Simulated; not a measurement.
# InP (F-43m): zero-pressure volume and bulk modulus with BLYP + D3(BJ)

Aim: take the cell of InP (F-43m) to zero pressure with BLYP + D3(BJ), then fit an equation of state.

The COD entry's cell or inner coordinates are ideal or old and differ from later refinements, so a difference from it is no clean test against experiment.

Computed with an electronic-structure code (DFT BLYP + D3(BJ), scalar-relativistic, plane waves, PAW, unless a step's input says otherwise).

**What was measured.**

A printed reference work, data compilation reports, for a bulk crystal of InP: lattice constant a 5.86875 Å at 291.15 K; bulk modulus 71 GPa.

The results are compared with them further down.

### Step 1. Starting point

The structure is cubic, space group F-43m (No. 216). The conventional cell has a = 5.861 Å, b = 5.861 Å, c = 5.861 Å, α = 90.00°, β = 90.00°, γ = 90.00°. In (site symmetry -43m) has 4 P at 2.54 Å in its first shell of neighbours. P (site symmetry -43m) has 4 In at 2.54 Å in its first shell of neighbours.

Coordinates:

```cif
data_structure
_symmetry_space_group_name_H-M 'F-43m'
_symmetry_Int_Tables_number 216
_cell_length_a 5.8610
_cell_length_b 5.8610
_cell_length_c 5.8610
_cell_angle_alpha 90.000
_cell_angle_beta 90.000
_cell_angle_gamma 90.000
_cell_volume 201.33
loop_
_atom_site_label
_atom_site_type_symbol
_atom_site_symmetry_multiplicity
_atom_site_Wyckoff_symbol
_atom_site_fract_x
_atom_site_fract_y
_atom_site_fract_z
_atom_site_occupancy
In1 In 4 a 0.00000 0.00000 0.00000 1
P1 P 4 c 0.25000 0.25000 0.25000 1
```

At PBE, an earlier run found 3.34 GPa for this cell of 25.167 Å³/atom (8×8×8 mesh), mesh gap 0.72 eV. The cell is compressed at this level.

### Step 2. At the given cell

File input.yaml:

```yaml
crystal:
  lattice:
    - [0.0, 2.9305005221, 2.9305005221]
    - [2.9305005221, 0.0, 2.9305005221]
    - [2.9305005221, 2.9305005221, 0.0]
  atoms:
    - { symbol: In, position: [0.0, 0.0, 0.0] }
    - { symbol: P, position: [0.75, 0.75, 0.75] }
basis:
  ecutwfc: 420
  ecutrho_ratio: 4
kpoints:
  mp_grid: { grid: [8, 8, 8] }
hamiltonian:
  xc: blyp
  dispersion: d3bj
scf:
  occupations: { method: gaussian, width: 0.05 }
output:
  forces: true
  stress: true
  eigenvalues: true
```

On the command line:

```
dft run input.yaml --threads 4 --pin off --max-ram 8192MiB --backend cpu --events-out ev --progress --plain --runs-dir out
```

What it wrote, cut to the lines that bear on the results:

```text
Warning: RAYON_NUM_THREADS=4 ignored (pool sized by the plan → 4); use --threads N
[...]
Pseudopotentials: kind: paw
Pseudopotential: In, paw, valence charge 13, recommended cutoff 420 eV (normal), In.paw
Pseudopotential: P, paw, valence charge 5, recommended cutoff 420 eV (normal), P.paw
Functional definition: BLYP
[...]
Crystal: 2 atoms, lattice volume = 50.333 Å³
Basis set: ecut = 420 eV, 941 PW (Γ), exchange–correlation on 60×60×60 points (8 copies of the dense FFT grid, shifted against one another)
Bands: 13, of which v1, the nominal top of the filled ones, is band 9 counted from 1 (8 counted from 0)
Symmetry: 24 space group operations
Space group: F-43m (ITA 216), of the structure as read, at distance tolerance 3.7e-5 Å
k-points: 29 of 512 (time reversal used)
[...]
SCF iter   1: F=—  HF=-6375.452609 eV  |F-HF|=—  |Δ(HF+E_count)|=         —  Δρ=4.84e-3  dr2=1.07e-2  ethr=1.77e-3  ⟨swp⟩=6.3  Hψ=2545  notcnv=0
[...]
SCF iter   7: F=-6375.447658 eV  HF=-6375.447658 eV  |F-HF|=2.70e-8  |Δ(HF+E_count)|=   4.61e-9  Δρ=9.32e-6  dr2=3.51e-8  ethr=5.56e-10  ⟨swp⟩=6.0  Hψ=1710  notcnv=0
[...]
SCF converged after 7 iterations
Free energy (F): -6375.447658 eV
[...]
E sigma→0 (E₀):  -6375.447658 eV
Fermi energy:    7.710822 eV
[...]
--- Forces (eV/Å), atoms counted from 1 ---
  atom   1  In    -0.00000000     0.00000000    -0.00000000
  atom   2  P      0.00000000    -0.00000000    -0.00000000
[...]
--- Stress (GPa, compression-positive) ---
        1.580097       0.000000      -0.000000
       -0.000000       1.580097       0.000000
       -0.000000       0.000000       1.580097
  P = ⅓ Tr σ = 1.5801 GPa (15.801 kbar)
--- Band table (eV; the first three rows and the last of 29) ---
  k-point 0: bands = ["-6.8228", "-6.8228", "-6.8228", "-6.6726", "-6.6726", "-4.1158", "7.4089", "7.4089", "7.4089", "8.0082", "11.5091", "11.5091", "11.5091"]
[...]
```

Wall time 0.8 s (4 threads of Arm Neoverse V1, shared host); peak memory 0.33 GiB.

Result: volume 25.167 Å³/atom, pressure 1.58 GPa, gap on the mesh 0.60 eV.

### Step 3. Stepping to 25.432 Å³/atom

input.yaml: that of step 2 with these lines changed.

```diff
@@ -2,5 +2,5 @@
   lattice:
-    - [0.0, 2.9305005221, 2.9305005221]
-    - [2.9305005221, 0.0, 2.9305005221]
-    - [2.9305005221, 2.9305005221, 0.0]
+    - [0.0, 2.9407545485, 2.9407545485]
+    - [2.9407545485, 0.0, 2.9407545485]
+    - [2.9407545485, 2.9407545485, 0.0]
   atoms:
```

On the command line:

```
dft run input.yaml --threads 4 --pin off --max-ram 8192MiB --backend cpu --events-out ev --progress --plain --runs-dir out
```

What it wrote, cut to the lines that bear on the results:

```text
Warning: RAYON_NUM_THREADS=4 ignored (pool sized by the plan → 4); use --threads N
[...]
Pseudopotentials: kind: paw
Pseudopotential: In, paw, valence charge 13, recommended cutoff 420 eV (normal), In.paw
Pseudopotential: P, paw, valence charge 5, recommended cutoff 420 eV (normal), P.paw
Functional definition: BLYP
[...]
Crystal: 2 atoms, lattice volume = 50.864 Å³
Basis set: ecut = 420 eV, 965 PW (Γ), exchange–correlation on 60×60×60 points (8 copies of the dense FFT grid, shifted against one another)
Bands: 13, of which v1, the nominal top of the filled ones, is band 9 counted from 1 (8 counted from 0)
Symmetry: 24 space group operations
Space group: F-43m (ITA 216), of the structure as read, at distance tolerance 3.7e-5 Å
k-points: 29 of 512 (time reversal used)
[...]
SCF iter   1: F=—  HF=-6375.456851 eV  |F-HF|=—  |Δ(HF+E_count)|=         —  Δρ=4.78e-3  dr2=1.05e-2  ethr=1.77e-3  ⟨swp⟩=6.3  Hψ=2530  notcnv=0
[...]
SCF iter   7: F=-6375.451712 eV  HF=-6375.451712 eV  |F-HF|=8.79e-10  |Δ(HF+E_count)|=   8.37e-8  Δρ=1.85e-6  dr2=1.41e-9  ethr=5.56e-10  ⟨swp⟩=6.1  Hψ=1900  notcnv=0
[...]
SCF converged after 7 iterations
Free energy (F): -6375.451712 eV
[...]
E sigma→0 (E₀):  -6375.451712 eV
Fermi energy:    7.547657 eV
[...]
--- Forces (eV/Å), atoms counted from 1 ---
  atom   1  In    -0.00000000     0.00000000     0.00000000
  atom   2  P      0.00000000    -0.00000000    -0.00000000
[...]
--- Stress (GPa, compression-positive) ---
        0.870844       0.000000      -0.000000
       -0.000000       0.870844       0.000000
       -0.000000       0.000000       0.870844
  P = ⅓ Tr σ = 0.8708 GPa (8.708 kbar)
--- Band table (eV; the first three rows and the last of 29) ---
  k-point 0: bands = ["-6.9354", "-6.9354", "-6.9354", "-6.7903", "-6.7903", "-4.1791", "7.2754", "7.2754", "7.2754", "7.8149", "11.3745", "11.3745", "11.3745"]
[...]
```

It took 0.8 s on 4 threads of Arm Neoverse V1, shared host; peak memory 0.33 GiB.

In short: volume 25.432 Å³/atom, pressure 0.87 GPa, gap on the mesh 0.54 eV.

### Step 4. Stepping to 25.780 Å³/atom

input.yaml: that of step 3 with these lines changed.

```diff
@@ -2,5 +2,5 @@
   lattice:
-    - [0.0, 2.9407545485, 2.9407545485]
-    - [2.9407545485, 0.0, 2.9407545485]
-    - [2.9407545485, 2.9407545485, 0.0]
+    - [0.0, 2.9540977049, 2.9540977049]
+    - [2.9540977049, 0.0, 2.9540977049]
+    - [2.9540977049, 2.9540977049, 0.0]
   atoms:
```

On the command line:

```
dft run input.yaml --threads 4 --pin off --max-ram 8192MiB --backend cpu --events-out ev --progress --plain --runs-dir out
```

What it wrote, cut to the lines that bear on the results:

```text
Warning: RAYON_NUM_THREADS=4 ignored (pool sized by the plan → 4); use --threads N
[...]
Pseudopotentials: kind: paw
Pseudopotential: In, paw, valence charge 13, recommended cutoff 420 eV (normal), In.paw
Pseudopotential: P, paw, valence charge 5, recommended cutoff 420 eV (normal), P.paw
Functional definition: BLYP
[...]
Crystal: 2 atoms, lattice volume = 51.559 Å³
Basis set: ecut = 420 eV, 965 PW (Γ), exchange–correlation on 60×60×60 points (8 copies of the dense FFT grid, shifted against one another)
Bands: 13, of which v1, the nominal top of the filled ones, is band 9 counted from 1 (8 counted from 0)
Symmetry: 24 space group operations
Space group: F-43m (ITA 216), of the structure as read, at distance tolerance 3.7e-5 Å
k-points: 29 of 512 (time reversal used)
[...]
SCF iter   1: F=—  HF=-6375.458644 eV  |F-HF|=—  |Δ(HF+E_count)|=         —  Δρ=4.75e-3  dr2=1.04e-2  ethr=1.77e-3  ⟨swp⟩=6.4  Hψ=2540  notcnv=0
[...]
SCF iter   7: F=-6375.453569 eV  HF=-6375.453569 eV  |F-HF|=1.12e-9  |Δ(HF+E_count)|=   9.87e-8  Δρ=2.00e-6  dr2=1.70e-9  ethr=5.56e-10  ⟨swp⟩=6.2  Hψ=1923  notcnv=0
[...]
SCF converged after 7 iterations
Free energy (F): -6375.453569 eV
[...]
E sigma→0 (E₀):  -6375.453569 eV
Fermi energy:    7.338762 eV
[...]
--- Forces (eV/Å), atoms counted from 1 ---
  atom   1  In    -0.00000000    -0.00000000    -0.00000000
  atom   2  P      0.00000000    -0.00000000    -0.00000000
[...]
--- Stress (GPa, compression-positive) ---
        0.002141      -0.000000      -0.000000
        0.000000       0.002141       0.000000
       -0.000000       0.000000       0.002141
  P = ⅓ Tr σ = 0.0021 GPa (0.021 kbar)
--- Band table (eV; the first three rows and the last of 29) ---
  k-point 0: bands = ["-7.0800", "-7.0800", "-7.0800", "-6.9412", "-6.9412", "-4.2604", "7.1047", "7.1047", "7.1047", "7.5670", "11.2019", "11.2019", "11.2019"]
[...]
```

It took 0.81 s on 4 threads of Arm Neoverse V1, shared host; peak memory 0.33 GiB.

This gives: volume 25.780 Å³/atom, pressure 0.00 GPa, gap on the mesh 0.46 eV.

### Step 5. Volume × 0.98 of the new zero

input.yaml: that of step 4 with these lines changed.

```diff
@@ -2,5 +2,5 @@
   lattice:
-    - [0.0, 2.9540977049, 2.9540977049]
-    - [2.9540977049, 0.0, 2.9540977049]
-    - [2.9540977049, 2.9540977049, 0.0]
+    - [0.0, 2.9342709484, 2.9342709484]
+    - [2.9342709484, 0.0, 2.9342709484]
+    - [2.9342709484, 2.9342709484, 0.0]
   atoms:
```

On the command line:

```
dft run input.yaml --threads 4 --pin off --max-ram 8192MiB --backend cpu --events-out ev --progress --plain --runs-dir out
```

What it wrote, cut to the lines that bear on the results:

```text
Warning: RAYON_NUM_THREADS=4 ignored (pool sized by the plan → 4); use --threads N
[...]
Pseudopotentials: kind: paw
Pseudopotential: In, paw, valence charge 13, recommended cutoff 420 eV (normal), In.paw
Pseudopotential: P, paw, valence charge 5, recommended cutoff 420 eV (normal), P.paw
Functional definition: BLYP
[...]
Crystal: 2 atoms, lattice volume = 50.528 Å³
Basis set: ecut = 420 eV, 965 PW (Γ), exchange–correlation on 60×60×60 points (8 copies of the dense FFT grid, shifted against one another)
Bands: 13, of which v1, the nominal top of the filled ones, is band 9 counted from 1 (8 counted from 0)
Symmetry: 24 space group operations
Space group: F-43m (ITA 216), of the structure as read, at distance tolerance 3.7e-5 Å
k-points: 29 of 512 (time reversal used)
[...]
SCF iter   1: F=—  HF=-6375.454318 eV  |F-HF|=—  |Δ(HF+E_count)|=         —  Δρ=4.85e-3  dr2=1.07e-2  ethr=1.77e-3  ⟨swp⟩=6.3  Hψ=2546  notcnv=0
[...]
SCF iter   7: F=-6375.449410 eV  HF=-6375.449410 eV  |F-HF|=1.30e-8  |Δ(HF+E_count)|=   1.75e-8  Δρ=6.99e-6  dr2=1.87e-8  ethr=5.56e-10  ⟨swp⟩=4.8  Hψ=1184  notcnv=0
[...]
SCF converged after 7 iterations
Free energy (F): -6375.449410 eV
[...]
E sigma→0 (E₀):  -6375.449410 eV
Fermi energy:    7.650529 eV
[...]
--- Forces (eV/Å), atoms counted from 1 ---
  atom   1  In    -0.00000000     0.00000000     0.00000000
  atom   2  P      0.00000000    -0.00000000     0.00000000
[...]
--- Stress (GPa, compression-positive) ---
        1.315178       0.000000      -0.000000
       -0.000000       1.315178       0.000000
       -0.000000       0.000000       1.315178
  P = ⅓ Tr σ = 1.3152 GPa (13.152 kbar)
--- Band table (eV; the first three rows and the last of 29) ---
  k-point 0: bands = ["-6.8643", "-6.8643", "-6.8643", "-6.7160", "-6.7160", "-4.1392", "7.3596", "7.3596", "7.3596", "7.9368", "11.4594", "11.4594", "11.4594"]
[...]
```

It took 0.84 s on 4 threads of Arm Neoverse V1, shared host; peak memory 0.33 GiB.

Read off: volume 25.264 Å³/atom, pressure 1.32 GPa, gap on the mesh 0.58 eV.

### Step 6. Volume × 1.02 of the new zero

input.yaml: that of step 5 with these lines changed.

```diff
@@ -2,5 +2,5 @@
   lattice:
-    - [0.0, 2.9342709484, 2.9342709484]
-    - [2.9342709484, 0.0, 2.9342709484]
-    - [2.9342709484, 2.9342709484, 0.0]
+    - [0.0, 2.973661836, 2.973661836]
+    - [2.973661836, 0.0, 2.973661836]
+    - [2.973661836, 2.973661836, 0.0]
   atoms:
```

On the command line:

```
dft run input.yaml --threads 4 --pin off --max-ram 8192MiB --backend cpu --events-out ev --progress --plain --runs-dir out
```

What it wrote, cut to the lines that bear on the results:

```text
Warning: RAYON_NUM_THREADS=4 ignored (pool sized by the plan → 4); use --threads N
[...]
Pseudopotentials: kind: paw
Pseudopotential: In, paw, valence charge 13, recommended cutoff 420 eV (normal), In.paw
Pseudopotential: P, paw, valence charge 5, recommended cutoff 420 eV (normal), P.paw
Functional definition: BLYP
[...]
Crystal: 2 atoms, lattice volume = 52.590 Å³
Basis set: ecut = 420 eV, 965 PW (Γ), exchange–correlation on 60×60×60 points (8 copies of the dense FFT grid, shifted against one another)
Bands: 13, of which v1, the nominal top of the filled ones, is band 9 counted from 1 (8 counted from 0)
Symmetry: 24 space group operations
Space group: F-43m (ITA 216), of the structure as read, at distance tolerance 3.7e-5 Å
k-points: 29 of 512 (time reversal used)
[...]
SCF iter   1: F=—  HF=-6375.454696 eV  |F-HF|=—  |Δ(HF+E_count)|=         —  Δρ=4.73e-3  dr2=1.02e-2  ethr=1.77e-3  ⟨swp⟩=6.3  Hψ=2508  notcnv=0
[...]
SCF iter   7: F=-6375.449752 eV  HF=-6375.449752 eV  |F-HF|=9.25e-8  |Δ(HF+E_count)|=   2.01e-7  Δρ=1.50e-5  dr2=9.86e-8  ethr=5.56e-10  ⟨swp⟩=5.0  Hψ=2107  notcnv=0
[...]
SCF converged after 7 iterations
Free energy (F): -6375.449752 eV
[...]
E sigma→0 (E₀):  -6375.449752 eV
Fermi energy:    7.039251 eV
[...]
--- Forces (eV/Å), atoms counted from 1 ---
  atom   1  In    -0.00000000     0.00000000     0.00000000
  atom   2  P      0.00000000    -0.00000000    -0.00000000
[...]
--- Stress (GPa, compression-positive) ---
       -1.167655       0.000000      -0.000000
        0.000000      -1.167655       0.000000
       -0.000000       0.000000      -1.167655
  P = ⅓ Tr σ = -1.1677 GPa (-11.677 kbar)
--- Band table (eV; the first three rows and the last of 29) ---
  k-point 0: bands = ["-7.2883", "-7.2883", "-7.2883", "-7.1584", "-7.1584", "-4.3775", "6.8606", "6.8606", "6.8606", "7.2103", "10.9537", "10.9537", "10.9537"]
[...]
```

Wall time 0.8 s (4 threads of Arm Neoverse V1, shared host); peak memory 0.33 GiB.

In short: volume 26.295 Å³/atom, pressure -1.17 GPa, gap on the mesh 0.35 eV.

### Step 7. Volume × 0.96 of the new zero

input.yaml: that of step 6 with these lines changed.

```diff
@@ -2,5 +2,5 @@
   lattice:
-    - [0.0, 2.973661836, 2.973661836]
-    - [2.973661836, 0.0, 2.973661836]
-    - [2.973661836, 2.973661836, 0.0]
+    - [0.0, 2.9141725714, 2.9141725714]
+    - [2.9141725714, 0.0, 2.9141725714]
+    - [2.9141725714, 2.9141725714, 0.0]
   atoms:
```

On the command line:

```
dft run input.yaml --threads 4 --pin off --max-ram 8192MiB --backend cpu --events-out ev --progress --plain --runs-dir out
```

What it wrote, cut to the lines that bear on the results:

```text
Warning: RAYON_NUM_THREADS=4 ignored (pool sized by the plan → 4); use --threads N
[...]
Pseudopotentials: kind: paw
Pseudopotential: In, paw, valence charge 13, recommended cutoff 420 eV (normal), In.paw
Pseudopotential: P, paw, valence charge 5, recommended cutoff 420 eV (normal), P.paw
Functional definition: BLYP
[...]
Crystal: 2 atoms, lattice volume = 49.497 Å³
Basis set: ecut = 420 eV, 941 PW (Γ), exchange–correlation on 60×60×60 points (8 copies of the dense FFT grid, shifted against one another)
Bands: 13, of which v1, the nominal top of the filled ones, is band 9 counted from 1 (8 counted from 0)
Symmetry: 24 space group operations
Space group: F-43m (ITA 216), of the structure as read, at distance tolerance 3.7e-5 Å
k-points: 29 of 512 (time reversal used)
[...]
SCF iter   1: F=—  HF=-6375.441602 eV  |F-HF|=—  |Δ(HF+E_count)|=         —  Δρ=4.82e-3  dr2=1.08e-2  ethr=1.77e-3  ⟨swp⟩=6.4  Hψ=2556  notcnv=0
[...]
SCF iter   7: F=-6375.436303 eV  HF=-6375.436303 eV  |F-HF|=1.13e-8  |Δ(HF+E_count)|=   1.11e-7  Δρ=5.78e-6  dr2=1.23e-8  ethr=5.56e-10  ⟨swp⟩=6.0  Hψ=1772  notcnv=0
[...]
SCF converged after 7 iterations
Free energy (F): -6375.436303 eV
[...]
E sigma→0 (E₀):  -6375.436303 eV
Fermi energy:    7.975131 eV
[...]
--- Forces (eV/Å), atoms counted from 1 ---
  atom   1  In    -0.00000000     0.00000000     0.00000000
  atom   2  P      0.00000000    -0.00000000     0.00000000
[...]
--- Stress (GPa, compression-positive) ---
        2.788112      -0.000000      -0.000000
       -0.000000       2.788112       0.000000
       -0.000000       0.000000       2.788112
  P = ⅓ Tr σ = 2.7881 GPa (27.881 kbar)
--- Band table (eV; the first three rows and the last of 29) ---
  k-point 0: bands = ["-6.6418", "-6.6418", "-6.6418", "-6.4831", "-6.4831", "-4.0134", "7.6258", "7.6258", "7.6258", "8.3205", "11.7267", "11.7267", "11.7267"]
[...]
```

It took 0.8 s on 4 threads of Arm Neoverse V1, shared host; peak memory 0.33 GiB.

Read off: volume 24.748 Å³/atom, pressure 2.79 GPa, gap on the mesh 0.69 eV.

### Step 8. Volume × 1.04 of the new zero

input.yaml: that of step 7 with these lines changed.

```diff
@@ -2,5 +2,5 @@
   lattice:
-    - [0.0, 2.9141725714, 2.9141725714]
-    - [2.9141725714, 0.0, 2.9141725714]
-    - [2.9141725714, 2.9141725714, 0.0]
+    - [0.0, 2.9929718695, 2.9929718695]
+    - [2.9929718695, 0.0, 2.9929718695]
+    - [2.9929718695, 2.9929718695, 0.0]
   atoms:
```

On the command line:

```
dft run input.yaml --threads 4 --pin off --max-ram 8192MiB --backend cpu --events-out ev --progress --plain --runs-dir out
```

What it wrote, cut to the lines that bear on the results:

```text
Warning: RAYON_NUM_THREADS=4 ignored (pool sized by the plan → 4); use --threads N
[...]
Pseudopotentials: kind: paw
Pseudopotential: In, paw, valence charge 13, recommended cutoff 420 eV (normal), In.paw
Pseudopotential: P, paw, valence charge 5, recommended cutoff 420 eV (normal), P.paw
Functional definition: BLYP
[...]
Crystal: 2 atoms, lattice volume = 53.621 Å³
Basis set: ecut = 420 eV, 1067 PW (Γ), exchange–correlation on 60×60×60 points (8 copies of the dense FFT grid, shifted against one another)
Bands: 13, of which v1, the nominal top of the filled ones, is band 9 counted from 1 (8 counted from 0)
Symmetry: 24 space group operations
Space group: F-43m (ITA 216), of the structure as read, at distance tolerance 3.8e-5 Å
k-points: 29 of 512 (time reversal used)
[...]
SCF iter   1: F=—  HF=-6375.443527 eV  |F-HF|=—  |Δ(HF+E_count)|=         —  Δρ=4.70e-3  dr2=1.00e-2  ethr=1.77e-3  ⟨swp⟩=6.3  Hψ=2497  notcnv=0
[...]
SCF iter   7: F=-6375.438814 eV  HF=-6375.438814 eV  |F-HF|=5.50e-8  |Δ(HF+E_count)|=   4.82e-8  Δρ=1.23e-5  dr2=6.38e-8  ethr=5.56e-10  ⟨swp⟩=5.0  Hψ=2154  notcnv=0
[...]
SCF converged after 7 iterations
Free energy (F): -6375.438814 eV
[...]
E sigma→0 (E₀):  -6375.438813 eV
Entropy (-TS):   -0.000001 eV (-0.000 meV/atom)
Fermi energy:    6.751561 eV
[...]
--- Forces (eV/Å), atoms counted from 1 ---
  atom   1  In    -0.00000000     0.00000000    -0.00000000
  atom   2  P      0.00000000    -0.00000000    -0.00000000
[...]
--- Stress (GPa, compression-positive) ---
       -2.208511       0.000000      -0.000000
        0.000000      -2.208511       0.000000
       -0.000000       0.000000      -2.208511
  P = ⅓ Tr σ = -2.2085 GPa (-22.085 kbar)
--- Band table (eV; the first three rows and the last of 29) ---
  k-point 0: bands = ["-7.4906", "-7.4906", "-7.4906", "-7.3690", "-7.3690", "-4.4906", "6.6265", "6.6265", "6.6265", "6.8660", "10.7140", "10.7140", "10.7140"]
[...]
```

It took 0.8 s on 4 threads of Arm Neoverse V1, shared host; peak memory 0.33 GiB.

This gives: volume 26.811 Å³/atom, pressure -2.21 GPa, gap on the mesh 0.24 eV.

### Step 9. Energy and pressure against volume

Energies have the smearing extrapolated to zero and count from the lowest point.

```tsv
volume (Å³/atom)	energy (meV/atom)	pressure (GPa)
24.748	8.63	2.79
25.264	2.08	1.32
25.780	0.00	0.00
26.295	1.91	-1.17
26.811	7.38	-2.21
```

volume (Å³/atom), energy (meV/atom) and a bar:
```
    24.75        8.6 ##############################
    25.26        2.1 #######
    25.78        0.0 
    26.30        1.9 #######
    26.81        7.4 ##########################
```

### Step 10. Results

```
         quantity           value
               V0  25.781 Å³/atom
               B0          62 GPa
  gap on the mesh         0.46 eV
dispersion energy   -696 meV/atom
      time in all           5.7 s
```

BLYP + D3(BJ) puts the minimum at 25.78 Å³/atom, +2.4 % from the cell given, which stood at 3.3 GPa under PBE, with a bulk modulus of 62 GPa. A measured lattice constant a of InP is 5.86875 Å (291.15 K; a printed reference work, data compilation); the calculated 5.908 Å misses it by +0.7 %. The calculation is for 0 K without zero-point motion. A measured bulk modulus of InP is 71 GPa (a printed reference work, data compilation); the calculated 62 GPa misses it by -12.8 %. The PAW datasets were made for PBE.

Spin-orbit coupling is left out, though the cell holds In; it can move the gap.
